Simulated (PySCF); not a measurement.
**H2Se: a look at the electrons**

Aim: take H2Se and analyse its density (charges, bond critical points, surface potential), measure its response to a uniform field, compute its lowest excited states, localise its valence orbitals and see where an electron leaves and enters.

Program: PySCF 2.14.0. Level of theory: levels as typed in each script, gas phase, geometry from GFN2-xTB. These are calculated values, not measurements.

**What was measured.**

All values here are for gaseous H₂Se and are taken from reference works.

Infrared spectroscopy gives the three fundamentals of the ground state, X ¹A₁: the symmetric stretch ν₁ at 2344.5 cm⁻¹, the bend ν₂ at 1034.2 cm⁻¹ and the antisymmetric stretch ν₃ at 2357.8 cm⁻¹ [1]. The two stretches are thus only 13.3 cm⁻¹ apart. These are observed transitions, not harmonic wavenumbers. Anharmonicity places the stretches roughly 90 cm⁻¹, and the bend roughly 20 cm⁻¹, below the harmonic values that a static calculation yields.

Infrared and microwave spectroscopy together give the ground-state rotational constants A₀ = 8.1703 cm⁻¹, B₀ = 7.7272 cm⁻¹ and C₀ = 3.9013 cm⁻¹ [1]. They are averaged over the zero-point vibration, which makes C₀ slightly smaller than the constant of the equilibrium geometry. The same techniques give a ground-state H–Se–H angle of 91° [1].

Other compiled structural data agree closely with this angle, at 91.0° [3] and 90.6° [5]. The Se–H bond length is listed as 1.46 Å [3] and as 1.47 Å [4]; the longer figure is an old one, and the usual length is 1.46 Å. The compiled angles and lengths describe the geometry well enough for a general check, but they are not a fine test of a calculated structure.

Ultraviolet absorption shows a diffuse A–X band with its maximum at 1970 Å [1], or about 6.3 eV. This is the position of greatest absorption, not the origin of the electronic transition. Rydberg series in the ultraviolet converge to a first ionisation potential of 9.881 eV [1]. Another compiled value for the first ionisation energy is 9.892 ± 0.005 eV [2], higher by 0.011 eV, or about twice the quoted uncertainty.

For the electric dipole moment, a compiled value of 0.4 D [3] is old and coarse. It is well below the usual value of about 0.63 D and is a poor reference for a calculated moment.

Sources

[1] a printed reference work, on molecular constants of electronic states of triatomic hydrides
[2] a printed reference work, on ionisation energies of gas-phase atoms and small molecules
[3] a printed reference work, on dipole moments and bond data of small molecules
[4] a printed reference work, on XH stretching frequencies of simple hydrides
[5] a printed reference work, on bond lengths and angles of gas-phase molecules

Compared below:

From NIST CCCBDB Release 22 (SRD 101), experimental dipoles, for the gas of H2Se: dipole moment 0.627 D.

The runs below are set against these values where they give the same quantity.

## 1. Starting geometry

SMILES `[SeH2]`, 3 atoms, charge 0, spin multiplicity 1.

Bond lengths: Se1–H2 1.437 Å, Se1–H3 1.437 Å. Angles: H2–Se1–H3 91.4°.

Geometry (Å):

```xyz
3

Se    0.0000   -0.0558    0.0000
H     1.0283    0.9487    0.0000
H    -1.0285    0.9485    0.0000
```

## 2. Density, bond paths and surface potential (B3LYP/def2-svp)

The input, input.py:

```python
import numpy as np
from pyscf import gto, scf, dft
from pyscf.scf import atom_ks, atom_hf
from scipy.linalg import block_diag

def solve(mol, dm0=None, hcore=None):
    mf = (dft.UKS if mol.spin else dft.RKS)(mol, xc='b3lyp')
    mf.grids.level = 3
    mf = mf.density_fit(auxbasis='def2-universal-jkfit')
    mf.conv_tol, mf.max_cycle = 1e-8, 80
    if hcore is not None:
        mf.get_hcore = lambda *args: hcore
    mf.kernel(dm0)
    if not mf.converged:
        mf = mf.newton().run(mf.mo_coeff, mf.mo_occ, max_cycle=30)
    assert mf.converged, 'SCF not converged'
    return mf

mol = gto.M(atom='''
Se     0.00001    -0.05580     0.00000
H      1.02826     0.94872     0.00000
H     -1.02849     0.94848     0.00000
''', basis='def2-svp', charge=0, spin=0, verbose=4)
mf = solve(mol)
mf.analyze()
# spherically averaged free atoms, for the promolecule
atm = atom_ks.get_atm_nrks(mol, xc='b3lyp')
pro = block_diag(*[(atm[a[0]][2] * atm[a[0]][3]) @ atm[a[0]][2].T for a in mol._atom])
np.savez('result.npz', e=mf.e_tot, c=mf.mo_coeff, occ=mf.mo_occ, eps=mf.mo_energy, pro=pro, dip=mf.dip_moment(verbose=0), s2=mf.spin_square()[0])
```

Run with:

```sh
$ OMP_NUM_THREADS=1 python input.py
```

What it wrote:

```text
[ENV] PYSCF_TMPDIR <dir>
[ENV] PYSCF_MAX_MEMORY 1650
[INPUT] verbose = 4
[INPUT] num. atoms = 3
[INPUT] num. electrons = 36
[INPUT] charge = 0
[INPUT] spin (= nelec alpha-beta = 2S) = 0
[INPUT] symmetry False subgroup None
[INPUT] Mole.unit = angstrom
[INPUT] Symbol           X                Y                Z      unit          X                Y                Z       unit  Magmom
[INPUT]  1 Se     0.000010000000  -0.055800000000   0.000000000000 AA    0.000018897261  -0.105446717751   0.000000000000 Bohr   0.0
[INPUT]  2 H      1.028260000000   0.948720000000   0.000000000000 AA    1.943129784845   1.792820968897   0.000000000000 Bohr   0.0
[INPUT]  3 H     -1.028490000000   0.948480000000   0.000000000000 AA   -1.943564421854   1.792367434627   0.000000000000 Bohr   0.0

nuclear repulsion = 25.2898630284944
number of shells = 18
number of NR pGTOs = 88
number of NR cGTOs = 42
basis = def2-svp
ecp = {}

******** <class 'pyscf.df.df_jk.DFRKS'> ********
method = DFRKS
initial guess = minao
damping factor = 0
level_shift factor = 0
DIIS = <class 'pyscf.scf.diis.CDIIS'>
diis_start_cycle = 1
diis_space = 8
diis_damp = 0
SCF conv_tol = 1e-08
SCF conv_tol_grad = None
SCF max_cycles = 80
direct_scf = False
XC library pyscf.dft.libxc version 7.0.0
    S. Lehtola, C. Steigemann, M. J.T. Oliveira, and M. A.L. Marques.,  SoftwareX 7, 1–5 (2018)
XC functionals = b3lyp
    P. J. Stephens, F. J. Devlin, C. F. Chabalowski, and M. J. Frisch.,  J. Phys. Chem. 98, 11623 (1994)
radial grids:
    Treutler-Ahlrichs [JCP 102, 346 (1995); DOI:10.1063/1.469408] (M4) radial grids

becke partition: Becke, JCP 88, 2547 (1988); DOI:10.1063/1.454033
pruning grids: <function nwchem_prune at 0x7b2bd1e67740>
grids dens level: 3
symmetrized grids: False
atomic radii adjust function: <function treutler_atomic_radii_adjust at 0x7b2bd1e67ce0>
small_rho_cutoff = 0
Set gradient conv threshold to 0.0001
Initial guess from minao.
tot grids = 40040
******** <class 'pyscf.df.df.DF'> ********
auxbasis = def2-universal-jkfit
init E= -2401.55323955397
  HOMO = -0.276029228778161  LUMO = -0.0246351880736264  gap/eV = 6.84078
cycle= 1 E= -2402.48300731133  delta_E= -0.93  |g|= 0.16  |ddm|= 1.53
  HOMO = -0.223324748917827  LUMO = 0.0209263807306983  gap/eV = 6.64641
cycle= 2 E= -2402.48609290255  delta_E= -0.00309  |g|= 0.103  |ddm|= 0.422
  HOMO = -0.24518519299379  LUMO = 0.0110078430468956  gap/eV = 6.97137
cycle= 3 E= -2402.48995864617  delta_E= -0.00387  |g|= 0.0311  |ddm|= 0.205
  HOMO = -0.243183569682915  LUMO = 0.0122624948526768  gap/eV = 6.95104
cycle= 4 E= -2402.49010983347  delta_E= -0.000151  |g|= 0.00224  |ddm|= 0.0308
  HOMO = -0.243692144434415  LUMO = 0.0121659638464244  gap/eV = 6.96225
cycle= 5 E= -2402.4901104647  delta_E= -6.31e-07  |g|= 0.000722  |ddm|= 0.00292
  HOMO = -0.243587409513363  LUMO = 0.012225752659182  gap/eV = 6.96103
cycle= 6 E= -2402.49011060445  delta_E= -1.4e-07  |g|= 6.19e-05  |ddm|= 0.000895
  HOMO = -0.243604523888337  LUMO = 0.0122106457746396  gap/eV = 6.96109
cycle= 7 E= -2402.4901106055  delta_E= -1.04e-09  |g|= 2.51e-06  |ddm|= 0.000103
  HOMO = -0.243604103411834  LUMO = 0.0122114272037455  gap/eV = 6.96110
Extra cycle  E= -2402.49011060549  delta_E= 5e-12  |g|= 1.6e-06  |ddm|= 6.09e-06
converged SCF energy = -2402.49011060549
**** SCF Summaries ****
Total Energy =                       -2402.490110605491736
Nuclear Repulsion Energy =              25.289863028494416
One-electron Energy =                -3394.683754381376275
Two-electron Energy =                  966.903780747390215
Two-electron Coulomb Energy =         1054.838188425612998
DFT Exchange-Correlation Energy =      -87.934407678222755
HOMO-LUMO gap [eV] =                     6.961095153491664
**** MO energy ****
MO #1   energy= -453.835496972826  occ= 2
MO #2   energy= -58.0518911673368  occ= 2
MO #3   energy= -52.1200609601285  occ= 2
MO #4   energy= -52.1190131925969  occ= 2
MO #5   energy= -52.1165176583742  occ= 2
MO #6   energy= -7.81491343412601  occ= 2
MO #7   energy= -5.76344088244771  occ= 2
MO #8   energy= -5.75979317336378  occ= 2
MO #9   energy= -5.75024548267602  occ= 2
MO #10  energy= -2.11797958903305  occ= 2
MO #11  energy= -2.11663945320323  occ= 2
MO #12  energy= -2.10876417050631  occ= 2
MO #13  energy= -2.10587692712332  occ= 2
MO #14  energy= -2.1045733946404   occ= 2
MO #15  energy= -0.717468002584556 occ= 2
MO #16  energy= -0.424027037863984 occ= 2
MO #17  energy= -0.355300672322019 occ= 2
MO #18  energy= -0.243604103411834 occ= 2
MO #19  energy= 0.0122114272037455 occ= 0
MO #20  energy= 0.0318294106489989 occ= 0
MO #21  energy= 0.300269683496556  occ= 0
MO #22  energy= 0.304000886536637  occ= 0
MO #23  energy= 0.359955529957246  occ= 0
MO #24  energy= 0.429350135722694  occ= 0
MO #25  energy= 0.459310862825804  occ= 0
MO #26  energy= 0.466443138635974  occ= 0
MO #27  energy= 0.523362449870671  occ= 0
MO #28  energy= 0.59208729746864   occ= 0
MO #29  energy= 0.5993767157213    occ= 0
MO #30  energy= 0.7636711614458    occ= 0
MO #31  energy= 0.914991797992061  occ= 0
MO #32  energy= 1.4222122337694    occ= 0
MO #33  energy= 1.48704982481403   occ= 0
MO #34  energy= 1.58171607350782   occ= 0
MO #35  energy= 1.67136579464671   occ= 0
MO #36  energy= 2.01188299961582   occ= 0
MO #37  energy= 2.02718962179567   occ= 0
MO #38  energy= 3.070891101566     occ= 0
MO #39  energy= 3.07793960201719   occ= 0
MO #40  energy= 3.10500614207932   occ= 0
MO #41  energy= 3.14943189729497   occ= 0
MO #42  energy= 3.25043829396712   occ= 0
 ** Mulliken pop on meta-lowdin orthogonal AOs  **
 ** Mulliken pop  **
pop of  0 Se 1s           2.00000
pop of  0 Se 2s           1.99997
pop of  0 Se 3s           1.99966
pop of  0 Se 4s           1.74296
pop of  0 Se 5s           0.00669
pop of  0 Se 2px          1.99999
pop of  0 Se 2py          1.99999
pop of  0 Se 2pz          1.99999
pop of  0 Se 3px          1.99981
pop of  0 Se 3py          1.99983
pop of  0 Se 3pz          1.99989
pop of  0 Se 4px          0.99547
pop of  0 Se 4py          1.33225
pop of  0 Se 4pz          1.99624
pop of  0 Se 5px          0.01338
pop of  0 Se 5py          0.00578
pop of  0 Se 5pz          0.00019
pop of  0 Se 3dxy         1.99972
pop of  0 Se 3dyz         1.99989
pop of  0 Se 3dz^2        1.99986
pop of  0 Se 3dxz         1.99988
pop of  0 Se 3dx2-y2      1.99984
pop of  0 Se 4dxy         0.00653
pop of  0 Se 4dyz         0.00200
pop of  0 Se 4dz^2        0.00390
pop of  0 Se 4dxz         0.00011
pop of  0 Se 4dx2-y2      0.00097
pop of  0 Se 5dxy         0.00068
pop of  0 Se 5dyz         0.00001
pop of  0 Se 5dz^2        0.00008
pop of  0 Se 5dxz         0.00000
pop of  0 Se 5dx2-y2      0.00001
pop of  1 H 1s            0.93390
pop of  1 H 2s            0.00797
pop of  1 H 2px           0.00212
pop of  1 H 2py           0.00232
pop of  1 H 2pz           0.00090
pop of  2 H 1s            0.93390
pop of  2 H 2s            0.00797
pop of  2 H 2px           0.00212
pop of  2 H 2py           0.00232
pop of  2 H 2pz           0.00090
 ** Mulliken atomic charges  **
charge of    0Se =     -0.10557
charge of    1H =      0.05278
charge of    2H =      0.05278
Dipole moment(X, Y, Z, Debye): -0.00010,  0.87853, -0.00000
Spherically averaged atomic KS for {'Se', 'H'}

******** <class 'pyscf.scf.atom_ks.AtomSphAverageRKS'> ********
method = AtomSphAverageRKS
initial guess = vsap
damping factor = 0
level_shift factor = 0
diis_start_cycle = 1
diis_space = 12
SCF conv_tol = 1e-09
SCF conv_tol_grad = None
SCF max_cycles = 50
direct_scf = True
direct_scf_tol = 1e-13
XC library pyscf.dft.libxc version 7.0.0
    S. Lehtola, C. Steigemann, M. J.T. Oliveira, and M. A.L. Marques.,  SoftwareX 7, 1–5 (2018)
XC functionals = b3lyp
    P. J. Stephens, F. J. Devlin, C. F. Chabalowski, and M. J. Frisch.,  J. Phys. Chem. 98, 11623 (1994)
radial grids:
    Treutler-Ahlrichs [JCP 102, 346 (1995); DOI:10.1063/1.469408] (M4) radial grids

becke partition: Becke, JCP 88, 2547 (1988); DOI:10.1063/1.454033
pruning grids: <function nwchem_prune at 0x7b2bd1e67740>
grids dens level: 3
symmetrized grids: False
atomic radii adjust function: <function treutler_atomic_radii_adjust at 0x7b2bd1e67ce0>
User specified grid scheme (100, 434)
small_rho_cutoff = 0
Set gradient conv threshold to 3.16228e-05
tot grids = 22928
init E= -2375.85576188262
cycle= 1 E= -2375.86028225392  delta_E= -0.00452  |g|=    0  |ddm|= 0.226
cycle= 2 E= -2375.86210097852  delta_E= -0.00182  |g|=    0  |ddm|= 0.269
cycle= 3 E= -2375.86749492163  delta_E= -0.00539  |g|=    0  |ddm|= 0.152
cycle= 4 E= -2375.86750638669  delta_E= -1.15e-05  |g|=    0  |ddm|= 0.0298
cycle= 5 E= -2375.86753854133  delta_E= -3.22e-05  |g|=    0  |ddm|= 0.0137
cycle= 6 E= -2375.86753861084  delta_E= -6.95e-08  |g|=    0  |ddm|= 0.00165
cycle= 7 E= -2375.86753880657  delta_E= -1.96e-07  |g|=    0  |ddm|= 0.000927
cycle= 8 E= -2375.86753880698  delta_E= -4.1e-10  |g|=    0  |ddm|= 0.000177
Extra cycle  E= -2375.86753880727  delta_E= -2.88e-10  |g|=    0  |ddm|= 0.000141
Atomic HF for atom  Se  converged. SCF energy = -2375.86753880727

******** <class 'pyscf.scf.atom_ks.AtomSphAverageRKS'> ********
method = AtomSphAverageRKS
initial guess = vsap
damping factor = 0
level_shift factor = 0
diis_start_cycle = 1
diis_space = 12
SCF conv_tol = 1e-09
SCF conv_tol_grad = None
SCF max_cycles = 50
direct_scf = True
direct_scf_tol = 1e-13
XC library pyscf.dft.libxc version 7.0.0
    S. Lehtola, C. Steigemann, M. J.T. Oliveira, and M. A.L. Marques.,  SoftwareX 7, 1–5 (2018)
XC functionals = b3lyp
    P. J. Stephens, F. J. Devlin, C. F. Chabalowski, and M. J. Frisch.,  J. Phys. Chem. 98, 11623 (1994)
radial grids:
    Treutler-Ahlrichs [JCP 102, 346 (1995); DOI:10.1063/1.469408] (M4) radial grids

becke partition: Becke, JCP 88, 2547 (1988); DOI:10.1063/1.454033
pruning grids: <function nwchem_prune at 0x7b2bd1e67740>
grids dens level: 3
symmetrized grids: False
atomic radii adjust function: <function treutler_atomic_radii_adjust at 0x7b2bd1e67ce0>
User specified grid scheme (100, 434)
small_rho_cutoff = 0
Set gradient conv threshold to 3.16228e-05
tot grids = 26240
init E= 24.8526021235215
cycle= 1 E= 24.8441191376751  delta_E= -0.00848  |g|=    0  |ddm|= 0.231
cycle= 2 E= 24.8440328432915  delta_E= -8.63e-05  |g|=    0  |ddm|= 0.0232
cycle= 3 E= 24.8440317259956  delta_E= -1.12e-06  |g|=    0  |ddm|= 0.00264
cycle= 4 E= 24.8440317118016  delta_E= -1.42e-08  |g|=    0  |ddm|= 0.000298
cycle= 5 E= 24.8440317116209  delta_E= -1.81e-10  |g|=    0  |ddm|= 3.36e-05
Extra cycle  E= 24.8440317116186  delta_E= -2.3e-12  |g|=    0  |ddm|= 3.79e-06
Atomic HF for atom  H  converged. SCF energy = 24.8440317116186
```

It took 2.1 s on 1 thread of Intel Xeon Platinum 8488C (Sapphire Rapids), shared host; peak memory 0.18 GiB.

The free atoms at the end serve only for the promolecule density; their printed energies are not used.

## 3. What the saved matrices give

Deformation density: the molecule less spherical free atoms.

Se1–H2 and Se1–H3: +0.26 e/Å³ at the bond critical point (bond length 1.44 Å, Mayer order 1.0). In all, 0.6 electrons are displaced relative to the promolecule.

Topology of the density (QTAIM).

3 nuclei, 2 bond, 0 ring and 0 cage critical points: 3 − 2 + 0 − 0 = 1, as the Poincaré–Hopf relation requires.

```json
{"bond": "Se1–H2 (×2)", "length (Å)": "1.437", "ρ (a.u.)": "0.184", "∇²ρ (a.u.)": "−0.22", "ε": "0.14", "H (a.u.)": "−0.151"}
```

Shared-shell (covalent): ρ = 0.184, ∇²ρ = −0.22, H = −0.151 a.u.

On the 0.001 a.u. surface of the density.

Highest: 0.82 V, 1.4 Å from H2, and at symmetry-equivalent points. Further maxima include 0.69 V, 1.8 Å from H3, and at symmetry-equivalent points. Lowest: −0.76 V, 2.4 Å from Se1, and at symmetry-equivalent points.

(Continued in part 2 of 4.)
